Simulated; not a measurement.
# InP: GW levels

Aim: for InP, 2 runs in a chain (GW levels).

Computed with an electronic-structure code (G0W0 on PBE, scalar-relativistic, plane waves, PAW, unless a step's input says otherwise).

**What was measured.**

From a printed reference work, data compilation, for a bulk crystal of InP at 1.6 K: band gap 1.4236 eV (direct).

The runs below are set against these values where they give the same quantity.

## (1) The starting structure

The structure is cubic, space group F-43m (No. 216). The conventional cell has a = 5.869 Å, b = 5.869 Å, c = 5.869 Å, α = 90.00°, β = 90.00°, γ = 90.00°. In (site symmetry -43m) has 4 P at 2.54 Å as nearest neighbours. Around P (site symmetry -43m) lie 4 In at 2.54 Å.

Structure file:

```xyz
2
Lattice="0.0000 2.9343 2.9343 2.9343 0.0000 2.9343 2.9343 2.9343 0.0000" Properties=species:S:1:pos:R:3 pbc="T T T"
In    0.0000    0.0000    0.0000
P     4.4015    4.4015    4.4015
```

The structure rests on an entry of the Crystallography Open Database; cell or positions may have been set otherwise for this series.

## (2) GW levels: InP, no spin

input.yaml

```yaml
crystal:
  lattice:
    - [0.0, 2.93435, 2.93435]
    - [2.93435, 0.0, 2.93435]
    - [2.93435, 2.93435, 0.0]
  atoms:
    - { symbol: In, position: [0.0, 0.0, 0.0] }
    - { symbol: P, position: [0.75, 0.75, 0.75] }
scf:
  occupations: { method: fixed }
output:
  forces: false
  stress: false
  eigenvalues: true
kpoints:
  mp_grid: { grid: [8, 8, 8] }
gw:
  n_empty_bands: 60
  ecut_chi: 80
  qp_bands: [v2, c2]
  qp_kpoints: [[0, 0, 0], [0.5, 0.5, 0.5], [0.25, 0.25, 0.25], [0, 0.5, 0.5]]
```

Started as:

```console
> dft run input.yaml --threads 8 --pin off --max-ram 22528MiB --backend cpu --events-out ev --progress --plain --runs-dir out
```

Standard output:

```text
Warning: RAYON_NUM_THREADS=8 ignored (pool sized by the plan → 8); use --threads N
Engine: dft, x86_64-unknown-linux-gnu
Pseudopotentials: kind: paw
Pseudopotential: In, paw, valence charge 13, recommended cutoff 420 eV (normal), In.paw
Pseudopotential: P, paw, valence charge 5, recommended cutoff 420 eV (normal), P.paw
Functional definition: PBE
  parameter kappa = 0.804
  parameter beta = 0.06672455060314922
  exchange = pbe_x(kappa = kappa, mu = beta*pi^2/3)
  correlation = pbe_c(beta = beta)
Crystal: 2 atoms, lattice volume = 50.532 Å³
Basis set: ecut = 420 eV, 965 PW (Γ)
Bands: 13, of which v1, the nominal top of the filled ones, is band 9 counted from 1 (8 counted from 0)
Symmetry: 24 space group operations
Space group: F-43m (ITA 216), of the structure as read, at distance tolerance 3.7e-5 Å
k-points: 29 of 512 (time reversal used)
Non-local potential: In, projectors of the file, l = 0: 2, l = 1: 2, l = 2: 2, l = 3: 2
Non-local potential: P, projectors of the file, l = 0: 2, l = 1: 2, l = 2: 2
PAW form: soft (Blöchl's): semilocal exchange-correlation on the pseudo side does not see the compensation charge
PAW one-centre angular grid: In, 590 points (default); XC on 64 Gauss nodes
PAW one-centre angular grid: P, 110 points (default); XC on 64 Gauss nodes
Initial density: superposition of atomic densities (neutral atoms: chi_scale 0, normalization atom), corrected by the library's trained network
Initial wavefunctions: pseudopotential atomic-orbital guess
Functional: x = pbe(κ = 0.804, μ = 0.2195149727645171), c = pbe(β = 0.06672455060314922)
SCF iter   1: F=—  HF=-6353.987249 eV  |F-HF|=—  |Δ(HF+E_count)|=         —  Δρ=1.97e-3  dr2=4.14e-3  ethr=1.77e-3  ⟨swp⟩=5.0  Hψ=2001  notcnv=0  defer=50
preconditioner: auto → none  [insulator: Δε(μ)=0.680 eV  Ē_g=14.732 eV  n_scr=14 (ndim 8)  ℏωp=22.2 eV  f_vac=0.021  ε∞_Penn≈3.3]
SCF iter   2: F=—  HF=-6353.985141 eV  |F-HF|=—  |Δ(HF+E_count)|=   2.11e-3  Δρ=1.23e-3  dr2=7.64e-4  ethr=2.30e-5  ⟨swp⟩=3.0  Hψ=984  notcnv=0  defer=55
SCF iter   3: F=—  HF=-6353.984923 eV  |F-HF|=—  |Δ(HF+E_count)|=   2.18e-4  Δρ=3.73e-4  dr2=6.96e-5  ethr=4.25e-6  ⟨swp⟩=2.1  Hψ=701  notcnv=0  defer=54
SCF iter   4: F=—  HF=-6353.984966 eV  |F-HF|=—  |Δ(HF+E_count)|=   4.33e-5  Δρ=1.28e-4  dr2=6.28e-6  ethr=3.87e-7  ⟨swp⟩=2.0  Hψ=690  notcnv=0  defer=51
SCF iter   5: F=—  HF=-6353.984968 eV  |F-HF|=—  |Δ(HF+E_count)|=   1.20e-6  Δρ=6.45e-5  dr2=2.02e-6  ethr=3.49e-8  ⟨swp⟩=2.0  Hψ=638  notcnv=0  defer=53
SCF iter   6: F=-6353.984967 eV  HF=-6353.984967 eV  |F-HF|=3.82e-8  |Δ(HF+E_count)|=   3.96e-7  Δρ=1.30e-5  dr2=7.67e-8  ethr=5.56e-10  ⟨swp⟩=6.4  Hψ=2166  notcnv=0
SCF 1 converged in 6 iterations: F = -6353.984967 eV  dr2 = 7.67e-8
NSCF: frozen V_eff on 29 k-points
G₀W₀ screening: q 1/29
G₀W₀ screening: q 2/29 (q-point 23)
G₀W₀ screening: q 3/29 (q-point 26)
G₀W₀ screening: q 4/29 (q-point 7)
G₀W₀ screening: q 5/29 (q-point 8)
G₀W₀ screening: q 6/29 (q-point 9)
G₀W₀ screening: q 7/29 (q-point 10)
G₀W₀ screening: q 8/29 (q-point 11)
G₀W₀ screening: q 9/29 (q-point 14)
G₀W₀ screening: q 10/29 (q-point 15)
G₀W₀ screening: q 11/29 (q-point 16)
G₀W₀ screening: q 12/29 (q-point 19)
G₀W₀ screening: q 13/29 (q-point 22)
G₀W₀ screening: q 14/29 (q-point 24)
G₀W₀ screening: q 15/29 (q-point 25)
G₀W₀ screening: q 16/29 (q-point 27)
G₀W₀ screening: q 17/29 (q-point 12)
G₀W₀ screening: q 18/29 (q-point 17)
G₀W₀ screening: q 19/29 (q-point 20)
G₀W₀ screening: q 20/29 (q-point 28)
G₀W₀ screening: q 21/29 (q-point 2)
G₀W₀ screening: q 22/29 (q-point 3)
G₀W₀ screening: q 23/29 (q-point 4)
G₀W₀ screening: q 24/29 (q-point 6)
G₀W₀ screening: q 25/29 (q-point 13)
G₀W₀ screening: q 26/29 (q-point 18)
G₀W₀ screening: q 27/29 (q-point 29)
G₀W₀ screening: q 28/29 (q-point 5)
G₀W₀ screening: q 29/29 (q-point 21)
G₀W₀ self-energy: k 1/4
G₀W₀ self-energy: k 2/4
G₀W₀ self-energy: k 3/4
G₀W₀ self-energy: k 4/4
SCF converged after 6 iterations
Free energy (F): -6353.984967 eV
Harris-Foulkes:  -6353.984967 eV  (|F-HF|=3.82e-8)
Internal energy: -6353.984967 eV  (E = F + TS)
E sigma→0 (E₀):  -6353.984967 eV
Fermi energy:    6.946519 eV
--- Per-component energies (eV) ---
  E_band       = -52.812096
  E_kinetic    = 313.655719
  E_local      = -1400.623823  (includes V_loc(G=0)·N_el)
  E_nonlocal   = 401.474795
  E_hartree    = 552.472664
  E_xc         = -276.646231
  E_vxc        = -159.932344  (∫ρ·V_xc dr)
  E_paw        = -4725.211459  (= ΣΔE_a)
  E_vpaw       = -312.340105  (= ΣTr[D̂ρ^β])
  E_aug_tail   = 0.000030  (compensation charges beyond the density's cutoff)
  E_ewald      = -1219.106662
  E_smearing   = -0.000000  (= −TS)
  E_closure    = 0.000000  (closes the sum)
  Σ components = -6353.984967   (vs F -6353.984967, Δ=0.00e0)
--- Band table (eV; the first three rows and the last of 29) ---
  k-point 0: bands = ["-7.2324", "-7.2324", "-7.2324", "-7.0821", "-7.0821", "-4.5434", "6.9465", "6.9465", "6.9465", "7.6403", "11.0360", "11.0360", "11.0360"]
  k-point 1: bands = ["-7.2510", "-7.2250", "-7.2250", "-7.0820", "-7.0820", "-4.3660", "5.4088", "6.7618", "6.7618", "8.5880", "11.1864", "11.3115", "11.3115"]
  k-point 2: bands = ["-7.2937", "-7.2093", "-7.2093", "-7.0795", "-7.0795", "-3.8707", "3.5157", "6.3931", "6.3931", "8.7339", "11.7332", "11.7332", "12.2561"]
  k-point 28: bands = ["-7.3824", "-7.1730", "-7.1375", "-7.1023", "-7.0672", "-2.1052", "1.3655", "4.0121", "4.0545", "11.2375", "11.3112", "12.5070", "13.1517"]
--- G₀W₀: ω_p = 22.1621 eV, 512 q-points, 60 empty bands' worth ---
  eigenvalues of the whole cell's RPA ε∞ on this k-mesh (on a slab, of 1 + 4πα/V) = 14.2884, 14.2884, 14.2884; static W/v taken at q = 0 is 0.069987
  GN-PPA: 1419588/3465875 pairs with Re ω̃² < 0 across q-mesh
  bands read: the sum over 69 bands ends inside a degenerate multiplet in 1 slot, whose members it reads at an even weight; the widest, k=0: bands 68 to 70 (counted from 1) at 2/3 each
    ik  band        ε_KS         Σx   Σc(E_QP)       V_xc       Z   E_QP_lin       E_QP  E_QP is
     0     8      6.9465   -16.5766     1.3213   -15.0663  0.7755     6.7574     6.7576  root
     0     9      6.9465   -16.5766     1.3213   -15.0663  0.7755     6.7574     6.7576  root
     0    10      7.6403   -10.4962    -3.1837   -14.0747  0.7941     8.0359     8.0351  root
     0    11     11.0360    -7.1381    -4.0173   -11.5545  0.7934    11.4364    11.4351  root
     2     8      6.3931   -16.2134     1.5339   -14.4317  0.7749     6.1449     6.1452  root
     2     9      6.3931   -16.2134     1.5339   -14.4317  0.7749     6.1449     6.1452  root
     2    10      8.7339    -9.1061    -3.5124   -13.0111  0.7941     9.1275     9.1266  root
     2    11     11.7332    -7.1154    -4.2575   -11.7925  0.7884    12.1543    12.1528  root
     4     8      5.9810   -16.0627     1.7102   -14.0653  0.7735     5.6933     5.6938  root
     4     9      5.9810   -16.0627     1.7102   -14.0653  0.7735     5.6933     5.6938  root
     4    10      8.4402    -9.0490    -3.4579   -12.8810  0.7967     8.8152     8.8143  root
     4    11     11.7540    -6.7392    -4.2460   -11.3358  0.7903    12.1057    12.1046  root
    20     8      4.6401   -15.4560     2.2133   -12.8219  0.7680     4.2179     4.2193  root
    20     9      4.6401   -15.4560     2.2133   -12.8219  0.7680     4.2179     4.2193  root
    20    10      8.7187    -6.5752    -3.4993   -10.0994  0.8059     8.7437     8.7437  root
    20    11      9.2171    -7.8868    -3.6517   -11.8451  0.7957     9.5243     9.5236  root
```

It took 19 s on 8 threads of AMD EPYC 7R43 (Zen 3), shared host; peak memory 0.54 GiB.

Among the states corrected, the gap goes from 0.69 eV (Kohn–Sham) to 1.28 eV (quasiparticle); Z lies between 0.77 and 0.81.

## (3) GW levels

Edit input.yaml of step 2 so:

```diff
@@ -17,4 +17,4 @@
 gw:
-  n_empty_bands: 60
-  ecut_chi: 80
+  n_empty_bands: 200
+  ecut_chi: 180
   qp_bands: [v2, c2]
```

Started as:

```console
> dft run input.yaml --threads 8 --pin off --max-ram 22528MiB --backend cpu --events-out ev --progress --plain --runs-dir out
```

Standard output:

```text
Warning: RAYON_NUM_THREADS=8 ignored (pool sized by the plan → 8); use --threads N
[... 9 set-up lines as earlier in the session ...]
Crystal: 2 atoms, lattice volume = 50.532 Å³
Basis set: ecut = 420 eV, 965 PW (Γ)
Bands: 13, of which v1, the nominal top of the filled ones, is band 9 counted from 1 (8 counted from 0)
[... 2 set-up lines as earlier in the session ...]
k-points: 29 of 512 (time reversal used)
[... 8 set-up lines as earlier in the session ...]
SCF iter   1: F=—  HF=-6353.987249 eV  |F-HF|=—  |Δ(HF+E_count)|=         —  Δρ=1.97e-3  dr2=4.14e-3  ethr=1.77e-3  ⟨swp⟩=5.0  Hψ=2001  notcnv=0  defer=50
preconditioner: auto → none  [insulator: Δε(μ)=0.680 eV  Ē_g=14.732 eV  n_scr=14 (ndim 8)  ℏωp=22.2 eV  f_vac=0.021  ε∞_Penn≈3.3]
SCF iter   2: F=—  HF=-6353.985141 eV  |F-HF|=—  |Δ(HF+E_count)|=   2.11e-3  Δρ=1.23e-3  dr2=7.64e-4  ethr=2.30e-5  ⟨swp⟩=3.0  Hψ=984  notcnv=0  defer=55
SCF iter   3: F=—  HF=-6353.984923 eV  |F-HF|=—  |Δ(HF+E_count)|=   2.18e-4  Δρ=3.73e-4  dr2=6.96e-5  ethr=4.25e-6  ⟨swp⟩=2.1  Hψ=701  notcnv=0  defer=54
SCF iter   4: F=—  HF=-6353.984966 eV  |F-HF|=—  |Δ(HF+E_count)|=   4.33e-5  Δρ=1.28e-4  dr2=6.28e-6  ethr=3.87e-7  ⟨swp⟩=2.0  Hψ=690  notcnv=0  defer=51
SCF iter   5: F=—  HF=-6353.984968 eV  |F-HF|=—  |Δ(HF+E_count)|=   1.20e-6  Δρ=6.45e-5  dr2=2.02e-6  ethr=3.49e-8  ⟨swp⟩=2.0  Hψ=638  notcnv=0  defer=53
SCF iter   6: F=-6353.984967 eV  HF=-6353.984967 eV  |F-HF|=3.82e-8  |Δ(HF+E_count)|=   3.96e-7  Δρ=1.30e-5  dr2=7.67e-8  ethr=5.56e-10  ⟨swp⟩=6.4  Hψ=2166  notcnv=0
SCF 1 converged in 6 iterations: F = -6353.984967 eV  dr2 = 7.67e-8
NSCF: frozen V_eff on 29 k-points
G₀W₀ screening: q 1/29
G₀W₀ screening: q 2/29 (q-point 23)
G₀W₀ screening: q 3/29 (q-point 26)
G₀W₀ screening: q 4/29 (q-point 7)
G₀W₀ screening: q 5/29 (q-point 8)
G₀W₀ screening: q 6/29 (q-point 9)
G₀W₀ screening: q 7/29 (q-point 10)
G₀W₀ screening: q 8/29 (q-point 11)
G₀W₀ screening: q 9/29 (q-point 14)
G₀W₀ screening: q 10/29 (q-point 15)
G₀W₀ screening: q 11/29 (q-point 16)
G₀W₀ screening: q 12/29 (q-point 19)
G₀W₀ screening: q 13/29 (q-point 22)
G₀W₀ screening: q 14/29 (q-point 24)
G₀W₀ screening: q 15/29 (q-point 25)
G₀W₀ screening: q 16/29 (q-point 27)
G₀W₀ screening: q 17/29 (q-point 12)
G₀W₀ screening: q 18/29 (q-point 17)
G₀W₀ screening: q 19/29 (q-point 20)
G₀W₀ screening: q 20/29 (q-point 28)
G₀W₀ screening: q 21/29 (q-point 2)
G₀W₀ screening: q 22/29 (q-point 3)
G₀W₀ screening: q 23/29 (q-point 4)
G₀W₀ screening: q 24/29 (q-point 6)
G₀W₀ screening: q 25/29 (q-point 13)
G₀W₀ screening: q 26/29 (q-point 18)
G₀W₀ screening: q 27/29 (q-point 29)
G₀W₀ screening: q 28/29 (q-point 5)
G₀W₀ screening: q 29/29 (q-point 21)
G₀W₀ self-energy: k 1/4
G₀W₀ self-energy: k 2/4
G₀W₀ self-energy: k 3/4
G₀W₀ self-energy: k 4/4
SCF converged after 6 iterations
Free energy (F): -6353.984967 eV
Harris-Foulkes:  -6353.984967 eV  (|F-HF|=3.82e-8)
Internal energy: -6353.984967 eV  (E = F + TS)
E sigma→0 (E₀):  -6353.984967 eV
Fermi energy:    6.946519 eV
--- Per-component energies (eV) ---
  E_band       = -52.812096
  E_kinetic    = 313.655719
  E_local      = -1400.623823  (includes V_loc(G=0)·N_el)
  E_nonlocal   = 401.474795
  E_hartree    = 552.472664
  E_xc         = -276.646231
  E_vxc        = -159.932344  (∫ρ·V_xc dr)
  E_paw        = -4725.211459  (= ΣΔE_a)
  E_vpaw       = -312.340105  (= ΣTr[D̂ρ^β])
  E_aug_tail   = 0.000030  (compensation charges beyond the density's cutoff)
  E_ewald      = -1219.106662
  E_smearing   = -0.000000  (= −TS)
  E_closure    = 0.000000  (closes the sum)
  Σ components = -6353.984967   (vs F -6353.984967, Δ=0.00e0)
--- Band table (eV; the first three rows and the last of 29) ---
  k-point 0: bands = ["-7.2324", "-7.2324", "-7.2324", "-7.0821", "-7.0821", "-4.5434", "6.9465", "6.9465", "6.9465", "7.6403", "11.0360", "11.0360", "11.0360"]
  k-point 1: bands = ["-7.2510", "-7.2250", "-7.2250", "-7.0820", "-7.0820", "-4.3660", "5.4088", "6.7618", "6.7618", "8.5880", "11.1864", "11.3115", "11.3115"]
  k-point 2: bands = ["-7.2937", "-7.2093", "-7.2093", "-7.0795", "-7.0795", "-3.8707", "3.5157", "6.3931", "6.3931", "8.7339", "11.7332", "11.7332", "12.2561"]
  k-point 28: bands = ["-7.3824", "-7.1730", "-7.1375", "-7.1023", "-7.0672", "-2.1052", "1.3655", "4.0121", "4.0545", "11.2375", "11.3112", "12.5070", "13.1517"]
--- G₀W₀: ω_p = 22.1621 eV, 512 q-points, 200 empty bands' worth ---
  eigenvalues of the whole cell's RPA ε∞ on this k-mesh (on a slab, of 1 + 4πα/V) = 14.2418, 14.2418, 14.2418; static W/v taken at q = 0 is 0.070216
  GN-PPA: 11751028/39345539 pairs with Re ω̃² < 0 across q-mesh
  bands read: the sum over 209 bands ends inside a degenerate multiplet in 3 slots, whose members it reads at an even weight; the widest, k=0: bands 209 to 210 (counted from 1) at 1/2 each
    ik  band        ε_KS         Σx   Σc(E_QP)       V_xc       Z   E_QP_lin       E_QP  E_QP is
     0     8      6.9465   -16.5766     0.9893   -15.0663  0.7725     6.4241     6.4256  root
     0     9      6.9465   -16.5766     0.9893   -15.0663  0.7725     6.4241     6.4256  root
     0    10      7.6403   -10.4962    -3.5113   -14.0747  0.7916     7.7075     7.7075  root
     0    11     11.0360    -7.1381    -4.2678   -11.5545  0.7914    11.1852    11.1847  root
     2     8      6.3931   -16.2134     1.2212   -14.4317  0.7722     5.8306     5.8325  root
     2     9      6.3931   -16.2134     1.2212   -14.4317  0.7722     5.8306     5.8325  root
     2    10      8.7339    -9.1061    -3.8012   -13.0111  0.7919     8.8378     8.8377  root
     2    11     11.7332    -7.1154    -4.5156   -11.7925  0.7866    11.8949    11.8946  root
     4     8      5.9810   -16.0627     1.4078   -14.0653  0.7709     5.3892     5.3914  root
     4     9      5.9810   -16.0627     1.4078   -14.0653  0.7709     5.3892     5.3914  root
     4    10      8.4402    -9.0490    -3.7356   -12.8810  0.7945     8.5367     8.5366  root
     4    11     11.7540    -6.7392    -4.4829   -11.3358  0.7885    11.8678    11.8676  root
    20     8      4.6401   -15.4560     1.9539   -12.8219  0.7657     3.9563     3.9599  root
    20     9      4.6401   -15.4560     1.9539   -12.8219  0.7657     3.9563     3.9599  root
    20    10      8.7187    -6.5752    -3.6939   -10.0994  0.8045     8.5492     8.5490  root
    20    11      9.2171    -7.8868    -3.8847   -11.8451  0.7938     9.2907     9.2907  root
```

Run time: 96 s. Hardware: 8 threads of AMD EPYC 7R43 (Zen 3), shared host; peak memory 2.2 GiB.

Among the states corrected, the gap goes from 0.69 eV (Kohn–Sham) to 1.28 eV (quasiparticle); Z lies between 0.77 and 0.80.

## (4) The runs side by side

The GW runs:

| step | empty bands | cutoff of χ (eV) | Kohn–Sham gap (eV) | quasiparticle gap (eV) | time |
| --- | --- | --- | --- | --- | --- |
| 2 | 60 | 80 | 0.69 | 1.28 | 19 s |
| 3 | 200 | 180 | 0.69 | 1.28 | 96 s |

What this shows: From the cheapest to the dearest GW setting the quasiparticle gap moves by +0.00 eV, to 1.28 eV, at 19 s against 96 s. Against the measured gap of InP, 1.4236 eV (direct; 1.6 K; a printed reference work, data compilation), the calculated 1.28 eV is off by -0.14 eV. The gap is taken among the k points corrected; excitons and temperature are left out.
